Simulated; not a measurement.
# Eu2O3 (P-3m1): energies of magnetic orders, part 2 of 4

Which of a few magnetic orders of Eu2O3 (P-3m1) is lowest at one geometry?

DFT PBE+U (U_eff = 6 eV on Eu 4f), scalar-relativistic, plane waves, PAW.

## 3. Antiferromagnetic, propagation vector (0, 0, 1/2)

input.yaml reads:

```yaml
crystal:
  lattice:
    - [3.7768340136, 0.0, 0.0]
    - [-1.8884170068, 3.2708342017, 0.0]
    - [0.0, 0.0, 11.9631979881]
  atoms:
    - { symbol: Eu, position: [0.6666666667, 0.3333333333, 0.3762594215], spin: 6.0 }
    - { symbol: Eu, position: [0.3333333333, 0.6666666667, 0.1237405785], spin: 6.0 }
    - { symbol: O, position: [0.0, 0.0, 0.0] }
    - { symbol: O, position: [0.6666666667, 0.3333333333, 0.1775749637] }
    - { symbol: O, position: [0.3333333333, 0.6666666667, 0.3224250363] }
    - { symbol: Eu, position: [0.6666666667, 0.3333333333, 0.8762594215], spin: -6.0 }
    - { symbol: Eu, position: [0.3333333333, 0.6666666667, 0.6237405785], spin: -6.0 }
    - { symbol: O, position: [0.0, 0.0, 0.5] }
    - { symbol: O, position: [0.6666666667, 0.3333333333, 0.6775749637] }
    - { symbol: O, position: [0.3333333333, 0.6666666667, 0.8224250363] }
basis:
  ecutwfc: 300
  ecutrho_ratio: 4
kpoints:
  mp_grid: { grid: [4, 4, 2] }
hamiltonian:
  xc: pbe
  hubbard: { sites: [{ species: Eu, l: f, u_eff: 6.0 }] }
scf:
  occupations: { method: gaussian, width: 0.05 }
output:
  forces: true
  stress: true
  eigenvalues: true
  populations: true
  hubbard: { sites: [{ species: Eu, l: f }] }
magnetization:
  spin_polarized: true
```

Started as:

```console
> dft run input.yaml --threads 2 --pin off --max-ram 5120MiB --backend cpu --events-out ev --progress --plain --runs-dir out
```

Output:

```text
Warning: basis.ecutwfc = 300 eV is below the records' recommended 420 eV, and the density's cutoff is lower with it unless basis.ecutrho_ratio is high enough to keep the records' density cutoff: compare with a run at a higher cutoff
Warning: basis.ecutrho_ratio = 4 (ecutrho = 1200 eV) is below the records' recommended 1680 eV
Warning: RAYON_NUM_THREADS=2 ignored (pool sized by the plan → 2); use --threads N
Eu: projections on atomic orbitals take those of the free atom [Kr 4d10] 4f7 5s2 5p6 5d0 6s2, of charge +0.00 (hamiltonian.pseudopotentials.projection_atoms); the dataset's partial waves leave at most 1.0e-3 of an orbital's norm unspanned inside its sphere
O: projections on atomic orbitals take those of the free atom [He] 2s2 2p4, of charge +0.00 (hamiltonian.pseudopotentials.projection_atoms); the dataset's partial waves leave at most 1.9e-8 of an orbital's norm unspanned inside its sphere
Engine: dft, x86_64-unknown-linux-gnu
Pseudopotentials: kind: paw
Pseudopotential: Eu, paw, valence charge 17, recommended cutoff 420 eV (normal), Eu.paw
Pseudopotential: O, paw, valence charge 6, recommended cutoff 420 eV (normal), O.paw
Functional definition: PBE
  parameter kappa = 0.804
  parameter beta = 0.06672455060314922
  exchange = pbe_x(kappa = kappa, mu = beta*pi^2/3)
  correlation = pbe_c(beta = beta)
Crystal: 10 atoms, lattice volume = 147.786 Å³
Basis set: ecut = 300 eV, 1761 PW (Γ), exchange–correlation on 48×48×144 points (8 copies of the dense FFT grid, shifted against one another)
Bands: 82, of which v1, the nominal top of the filled ones, is band 52 counted from 1 (51 counted from 0)
Symmetry: 12 space group operations
Space group: P-3m1 (ITA 164), of the structure as read, at distance tolerance 5.3e-5 Å
Magnetic group: BNS 164.90 (UNI 1320), of the structure as read, at distance tolerance 5.3e-5 Å
k-points: 8 of 32
Non-local potential: Eu, projectors of the file, l = 0: 3, l = 1: 2, l = 2: 2, l = 3: 3
Non-local potential: O, projectors of the file, l = 0: 2, l = 1: 2, l = 2: 1
PAW form: soft (Blöchl's): semilocal exchange-correlation on the pseudo side does not see the compensation charge
PAW one-centre angular grid: Eu, 590 points (default); XC on 64 Gauss nodes
PAW one-centre angular grid: O, 110 points (default); XC on 64 Gauss nodes
Initial density: superposition of atomic densities (chi_scale 0.1, normalization cell)
Starting magnetic order: antiferromagnet; a translation exchanges its spin sublattices: spin-degenerate at every k-point
Initial wavefunctions: pseudopotential atomic-orbital guess
Functional: x = pbe(κ = 0.804, μ = 0.2195149727645171), c = pbe(β = 0.06672455060314922)
SCF iter   1: F=—  HF=-38488.635123 eV  |F-HF|=—  |Δ(HF+E_count)|=         —  Δρ=8.36e-2 (↑8.36e-2 ↓8.36e-2)  dr2=4.86e1  dr2_m=3.98e-1  M=0.000 μB ∫|m|=24.105 μB  β_m=0.30  ethr=3.10e-3  ⟨swp⟩=5.7  Hψ=4861  notcnv=0  defer=92
preconditioner: auto → Resta (q_TF=auto, 2.573 Å⁻¹)  ε∞=4.5  [insulator: Δε(μ)=5.570 eV  Ē_g=15.887 eV  σ=0.050 eV  W_gap=1.00  n_scr=50 (ndim 8)  ℏωp=29.9 eV  f_vac=0.000  D(μ)=0.00/eV (n_scr^D=0)  ε∞_Penn≈4.5]
spin=Collinear: Resta preconditioning applied to the charge; magnetization (m = ρ↑ − ρ↓) channel mixes plain (no charge-response kernel on spin).
SCF iter   2: F=—  HF=-38478.889679 eV  |F-HF|=—  |Δ(HF+E_count)|=    9.75e0  Δρ=3.60e-2 (↑3.60e-2 ↓3.60e-2)  dr2=9.99e0  dr2_m=1.50e-1  M=0.000 μB ∫|m|=24.182 μB  β_m=0.40  ethr=3.10e-3  ⟨swp⟩=2.9  Hψ=2875  notcnv=0  defer=2
SCF iter   3: F=—  HF=-38477.087048 eV  |F-HF|=—  |Δ(HF+E_count)|=    1.80e0  Δρ=1.83e-2 (↑1.83e-2 ↓1.83e-2)  dr2=1.05e0  dr2_m=2.58e-2  M=0.000 μB ∫|m|=24.283 μB  β_m=0.67  ethr=3.10e-3  ⟨swp⟩=3.0  Hψ=2706  notcnv=0
SCF iter   4: F=—  HF=-38476.963213 eV  |F-HF|=—  |Δ(HF+E_count)|=   1.24e-1  Δρ=6.85e-3 (↑6.85e-3 ↓6.85e-3)  dr2=3.15e-1  dr2_m=5.54e-4  M=0.000 μB ∫|m|=24.326 μB  β_m=0.57  ethr=1.01e-3  ⟨swp⟩=3.2  Hψ=2698  notcnv=0
SCF iter   5: F=—  HF=-38476.947803 eV  |F-HF|=—  |Δ(HF+E_count)|=   1.54e-2  Δρ=2.13e-3 (↑2.13e-3 ↓2.13e-3)  dr2=3.07e-2  dr2_m=6.75e-4  M=0.000 μB ∫|m|=24.365 μB  β_m=0.78  ethr=3.03e-4  ⟨swp⟩=2.6  Hψ=2060  notcnv=0
SCF iter   6: F=—  HF=-38476.999288 eV  |F-HF|=—  |Δ(HF+E_count)|=   5.15e-2  Δρ=2.01e-3 (↑2.01e-3 ↓2.01e-3)  dr2=2.76e-2  dr2_m=2.09e-4  M=0.000 μB ∫|m|=24.428 μB  β_m=0.77  ethr=2.95e-5  ⟨swp⟩=2.1  Hψ=2552  notcnv=0
SCF iter   7: F=—  HF=-38476.997086 eV  |F-HF|=—  |Δ(HF+E_count)|=   2.20e-3  Δρ=7.27e-4 (↑7.27e-4 ↓7.27e-4)  dr2=3.99e-3  dr2_m=5.40e-5  M=0.000 μB ∫|m|=24.430 μB  β_m=0.79  ethr=2.65e-5  ⟨swp⟩=2.0  Hψ=1838  notcnv=0
SCF iter   8: F=—  HF=-38477.004763 eV  |F-HF|=—  |Δ(HF+E_count)|=   7.68e-3  Δρ=4.35e-4 (↑4.35e-4 ↓4.34e-4)  dr2=6.19e-4  dr2_m=1.44e-4  M=0.000 μB ∫|m|=24.460 μB  β_m=0.89  ethr=3.83e-6  ⟨swp⟩=2.2  Hψ=2348  notcnv=0
SCF iter   9: F=—  HF=-38477.006288 eV  |F-HF|=—  |Δ(HF+E_count)|=   1.53e-3  Δρ=2.22e-4 (↑2.22e-4 ↓2.21e-4)  dr2=1.72e-4  dr2_m=3.16e-5  M=0.000 μB ∫|m|=24.467 μB  β_m=0.80  ethr=5.96e-7  ⟨swp⟩=3.0  Hψ=2260  notcnv=0
Initial density: handed on by an earlier stage of this run
SCF iter   1: F=—  HF=-38477.496410 eV  |F-HF|=—  |Δ(HF+E_count)|=         —  Δρ=1.67e-2 (↑1.67e-2 ↓1.67e-2)  dr2=1.63e-1  dr2_m=1.97e-1  M=-0.000 μB ∫|m|=24.683 μB  ethr=9.62e-7  ⟨swp⟩=8.4  Hψ=7065  notcnv=0  defer=309
preconditioner: auto → Resta (q_TF=auto, 2.573 Å⁻¹)  ε∞=5.3  [insulator: Δε(μ)=4.133 eV  Ē_g=14.365 eV  σ=0.050 eV  W_gap=1.00  n_scr=50 (ndim 8)  ℏωp=29.9 eV  f_vac=0.032  D(μ)=0.00/eV (n_scr^D=0)  ε∞_Penn≈5.3]
spin=Collinear: Resta preconditioning applied to the charge; magnetization (m = ρ↑ − ρ↓) channel mixes plain (no charge-response kernel on spin).
SCF iter   2: F=—  HF=-38477.591835 eV  |F-HF|=—  |Δ(HF+E_count)|=   9.54e-2  Δρ=7.66e-3 (↑7.66e-3 ↓7.66e-3)  dr2=3.39e-1  dr2_m=7.18e-3  M=0.000 μB ∫|m|=24.586 μB  β_m=0.30  ethr=9.62e-7  ⟨swp⟩=4.3  Hψ=4726  notcnv=0
SCF iter   3: F=—  HF=-38477.515427 eV  |F-HF|=—  |Δ(HF+E_count)|=   7.64e-2  Δρ=1.71e-3 (↑1.71e-3 ↓1.71e-3)  dr2=2.38e-2  dr2_m=3.73e-4  M=0.000 μB ∫|m|=24.636 μB  β_m=0.34  ethr=9.62e-7  ⟨swp⟩=3.4  Hψ=3230  notcnv=0  defer=274
SCF iter   4: F=—  HF=-38477.510236 eV  |F-HF|=—  |Δ(HF+E_count)|=   5.19e-3  Δρ=6.23e-4 (↑6.23e-4 ↓6.23e-4)  dr2=2.31e-3  dr2_m=7.60e-5  M=0.000 μB ∫|m|=24.656 μB  β_m=0.62  ethr=9.62e-7  ⟨swp⟩=2.5  Hψ=2208  notcnv=0  defer=352
SCF iter   5: F=—  HF=-38477.509719 eV  |F-HF|=—  |Δ(HF+E_count)|=   5.17e-4  Δρ=2.24e-4 (↑2.24e-4 ↓2.24e-4)  dr2=1.72e-4  dr2_m=7.03e-6  M=0.000 μB ∫|m|=24.665 μB  β_m=0.66  ethr=9.62e-7  ⟨swp⟩=2.0  Hψ=1780  notcnv=0  defer=352
SCF iter   6: F=—  HF=-38477.509759 eV  |F-HF|=—  |Δ(HF+E_count)|=   4.00e-5  Δρ=1.44e-4 (↑1.44e-4 ↓1.44e-4)  dr2=8.75e-5  dr2_m=7.13e-6  M=0.000 μB ∫|m|=24.669 μB  β_m=0.71  ethr=1.65e-7  ⟨swp⟩=2.0  Hψ=1762  notcnv=0  defer=352
SCF iter   7: F=—  HF=-38477.509763 eV  |F-HF|=—  |Δ(HF+E_count)|=   4.43e-6  Δρ=6.14e-5 (↑6.14e-5 ↓6.14e-5)  dr2=1.49e-5  dr2_m=8.10e-7  M=0.000 μB ∫|m|=24.671 μB  β_m=0.68  ethr=8.41e-8  ⟨swp⟩=2.0  Hψ=1632  notcnv=0  defer=352
SCF iter   8: F=—  HF=-38477.509764 eV  |F-HF|=—  |Δ(HF+E_count)|=   4.00e-7  Δρ=2.15e-5 (↑2.15e-5 ↓2.15e-5)  dr2=1.23e-6  dr2_m=3.16e-7  M=0.000 μB ∫|m|=24.671 μB  β_m=0.84  ethr=1.43e-8  ⟨swp⟩=2.0  Hψ=1578  notcnv=0  defer=352
SCF iter   9: F=—  HF=-38477.509770 eV  |F-HF|=—  |Δ(HF+E_count)|=   6.10e-6  Δρ=1.88e-5 (↑1.88e-5 ↓1.88e-5)  dr2=1.37e-6  dr2_m=1.35e-7  M=0.000 μB ∫|m|=24.671 μB  β_m=0.92  ethr=1.19e-9  ⟨swp⟩=2.5  Hψ=1848  notcnv=0  defer=352
SCF iter  10: F=—  HF=-38477.509772 eV  |F-HF|=—  |Δ(HF+E_count)|=   2.27e-6  Δρ=6.44e-6 (↑6.31e-6 ↓6.44e-6)  dr2=1.11e-7  dr2_m=2.31e-8  M=0.000 μB ∫|m|=24.671 μB  β_m=0.96  ethr=1.19e-9  ⟨swp⟩=2.0  Hψ=1766  notcnv=0  defer=352
SCF iter  11: F=-38477.509773 eV  HF=-38477.509773 eV  |F-HF|=1.62e-8  |Δ(HF+E_count)|=   4.68e-7  Δρ=2.38e-6 (↑2.38e-6 ↓2.13e-6)  dr2=4.24e-8  dr2_m=1.59e-9  M=0.000 μB ∫|m|=24.671 μB  ethr=9.62e-11  ⟨swp⟩=11.5  Hψ=7191  notcnv=0
SCF 1 converged in 11 iterations: F = -38477.509773 eV  dr2 = 4.24e-8
SCF converged after 20 iterations (9 of them in the search for the orbital order of the open f shells)
Magnetization: 0.0000 μB (52.0000 up, 52.0000 down)
Absolute magnetization: 24.6711 μB (∫|ρ↑−ρ↓|, with the PAW one-centre terms)
Spin contamination: 12.1024 ħ² per cell (⟨S²⟩ above its minimum at these occupations)
Per-site moments (μB) at R_I (Å): [(5.878250656691466, 0.937891255471617), (5.878250656691466, 0.937891255471617), (2.4719108470905953e-7, 1.0871711959755057), (-0.05638301300955131, 0.937891255471617), (-0.05638301300955142, 0.937891255471617), (-5.878252083184941, 0.9378912554716168), (-5.8782520831849405, 0.937891255471617), (2.4719108435369565e-7, 1.0871711959755057), (0.05638368225234767, 0.937891255471617), (0.05638368225234717, 0.9378912554716168)]
Free energy (F): -38477.509773 eV
Harris-Foulkes:  -38477.509773 eV  (|F-HF|=1.62e-8)
Internal energy: -38477.509773 eV  (E = F + TS)
E sigma→0 (E₀):  -38477.509773 eV
Fermi energy:    11.901745 eV
--- Per-component energies (eV) ---
  E_band       = 52.654607
  E_kinetic    = 2553.455849
  E_local      = -8370.107469  (includes V_loc(G=0)·N_el)
  E_nonlocal   = 1990.477526
  E_hartree    = 3186.882898
  E_xc         = -1203.333726
  E_vxc        = -1442.323950  (∫ρ·V_xc dr)
  E_hubbard    = 1.978853  (on-site DFT+U / exact-exchange correction)
  E_vhub       = -69.403005  (the Hubbard potential's part of the band-sum identity)
  E_paw        = -26404.860435  (= ΣΔE_a)
  E_vpaw       = -983.271649  (= ΣTr[D̂ρ^β])
  E_aug_tail   = 0.056049  (compensation charges beyond the density's cutoff)
  E_ewald      = -10232.059318
  E_smearing   = -0.000000  (= −TS)
  E_closure    = 0.000000  (closes the sum)
  Σ components = -38477.509773   (vs F -38477.509773, Δ=0.00e0)
--- Forces (eV/Å), atoms counted from 1 ---
  atom   1  Eu     0.00000000     0.00000000    -0.00447267
  atom   2  Eu     0.00000000    -0.00000000     0.00447267
  atom   3  O      0.00000000     0.00000000     0.00000014
  atom   4  O     -0.00000000     0.00000000    -0.00358803
  atom   5  O     -0.00000000    -0.00000000     0.00358803
  atom   6  Eu    -0.00000000     0.00000000    -0.00446738
  atom   7  Eu     0.00000000    -0.00000000     0.00446738
  atom   8  O     -0.00000000    -0.00000000    -0.00000014
  atom   9  O     -0.00000000     0.00000000    -0.00359329
  atom  10  O      0.00000000    -0.00000000     0.00359329
  max |Σ_I F_I| component: 5.55e-17 eV/Å
--- Stress (GPa, compression-positive) ---
       -0.042714      -0.000000      -0.000000
       -0.000000      -0.042714      -0.000000
       -0.000000       0.000000      -0.024621
  P = ⅓ Tr σ = -0.0367 GPa (-0.367 kbar)
--- Band table (eV; the first three rows and the last of 16) ---
  k-point 0 ↑: bands = ["-29.6374", "-29.6020", "-26.9602", "-26.9121", "-8.8707", "-8.0498", "-7.8693", "-7.8693", "-7.8005", "-7.8005", "-7.5027", "-6.1284", "-5.9045", "-5.9045", "-5.8158", "-5.8158", "-5.0348", "-4.8840", "-4.7865", "-4.1028", "-3.7933", "-3.1984", "6.4237", "6.4237", "6.5081", "6.5148", "6.5328", "6.5328", "6.6714", "6.6782", "6.6782", "6.7890", "6.7935", "6.7935", "8.0298", "8.1549", "8.1549", "8.5986", "8.6115", "8.6115", "8.7010", "8.7010", "9.0510", "9.1802", "9.1802", "10.0241", "10.0537", "10.7846", "10.7846", "10.7850", "10.7850", "11.1813", "12.6332", "12.6397", "15.5166", "16.0709", "16.1245", "16.1245", "16.1592", "16.6289", "16.6289", "16.6639", "16.8137", "17.0363", "17.2031", "17.2040", "17.2040", "17.2467", "17.2493", "17.3095", "17.3095", "17.3857", "17.3857", "17.4343", "17.4343", "17.7952", "18.1061", "18.1601", "18.1601", "18.4889", "18.8247", "18.8247"]
[... 3 lines left out ...]
Occupation matrices written to <dir>
--- Löwdin populations: 10 sites ---
  site symbol       q [e]    m [muB]
     0     Eu     16.0945     6.0483
     1     Eu     16.0945     6.0483
     2      O      6.6333     0.0000
     3      O      6.5047    -0.0566
     4      O      6.5047    -0.0566
     5     Eu     16.0945    -6.0483
     6     Eu     16.0945    -6.0483
     7      O      6.6333     0.0000
     8      O      6.5047     0.0566
     9      O      6.5047     0.0566
  spilling = 0.003237 (of n_electrons = 104.000000)
--- Occupation matrices: 4 shells (run DFT+U table (all-electron-ortho-atomic); ε = 5.28e-3) ---
  Eu0 f_4F: site group C3v (3m)
  Eu0 f_4F up     Tr n = 6.0491  λ = 0.078 0.995 0.995 0.995 0.995 0.995 0.995  [z3 0.52 A1(1.00) | 6× xz2 0.17 E(0.67)]
  Eu0 f_4F dn     Tr n = 0.0643  λ = 0.006 0.007 0.007 0.008 0.008 0.008 0.021  [6× xz2 0.17 E(0.67) | y(3x2-y2) 0.53 A1(1.00)]
  Eu1 f_4F: site group C3v (3m)
  Eu1 f_4F up     Tr n = 6.0491  λ = 0.078 0.995 0.995 0.995 0.995 0.995 0.995  [z3 0.52 A1(1.00) | 6× xz2 0.17 E(0.67)]
  Eu1 f_4F dn     Tr n = 0.0643  λ = 0.006 0.007 0.007 0.008 0.008 0.008 0.021  [6× xz2 0.17 E(0.67) | y(3x2-y2) 0.53 A1(1.00)]
  Eu5 f_4F: site group C3v (3m)
  Eu5 f_4F up     Tr n = 0.0643  λ = 0.006 0.007 0.007 0.008 0.008 0.008 0.021  [6× xz2 0.17 E(0.67) | y(3x2-y2) 0.53 A1(1.00)]
  Eu5 f_4F dn     Tr n = 6.0491  λ = 0.078 0.995 0.995 0.995 0.995 0.995 0.995  [z3 0.52 A1(1.00) | 6× xz2 0.17 E(0.67)]
  Eu6 f_4F: site group C3v (3m)
  Eu6 f_4F up     Tr n = 0.0643  λ = 0.006 0.007 0.007 0.008 0.008 0.008 0.021  [6× xz2 0.17 E(0.67) | y(3x2-y2) 0.53 A1(1.00)]
  Eu6 f_4F dn     Tr n = 6.0491  λ = 0.078 0.995 0.995 0.995 0.995 0.995 0.995  [z3 0.52 A1(1.00) | 6× xz2 0.17 E(0.67)]
  Tr n, λ and their labels are of the run-group-symmetrised matrices; stabiliser: 24 of 48 elements of G0×{1,Θ} (closed), max defect 1.3e-6 at τ = 1.1e-3
```

It took 46 s on 2 threads of AMD EPYC 7R43 (Zen 3), shared host; peak memory 0.58 GiB.

Result: volume 14.779 Å³/atom, pressure -0.04 GPa, mesh gap 1.44 eV, moments in the atoms' spheres Eu 5.88, -5.88; O -0.06, 0.06 μB.

In this order, neighbours among magnetic atoms: 9 of 12 parallel, 3 of 8 parallel (shell by shell, nearest first).

(Part 2 of 4 ends here.)
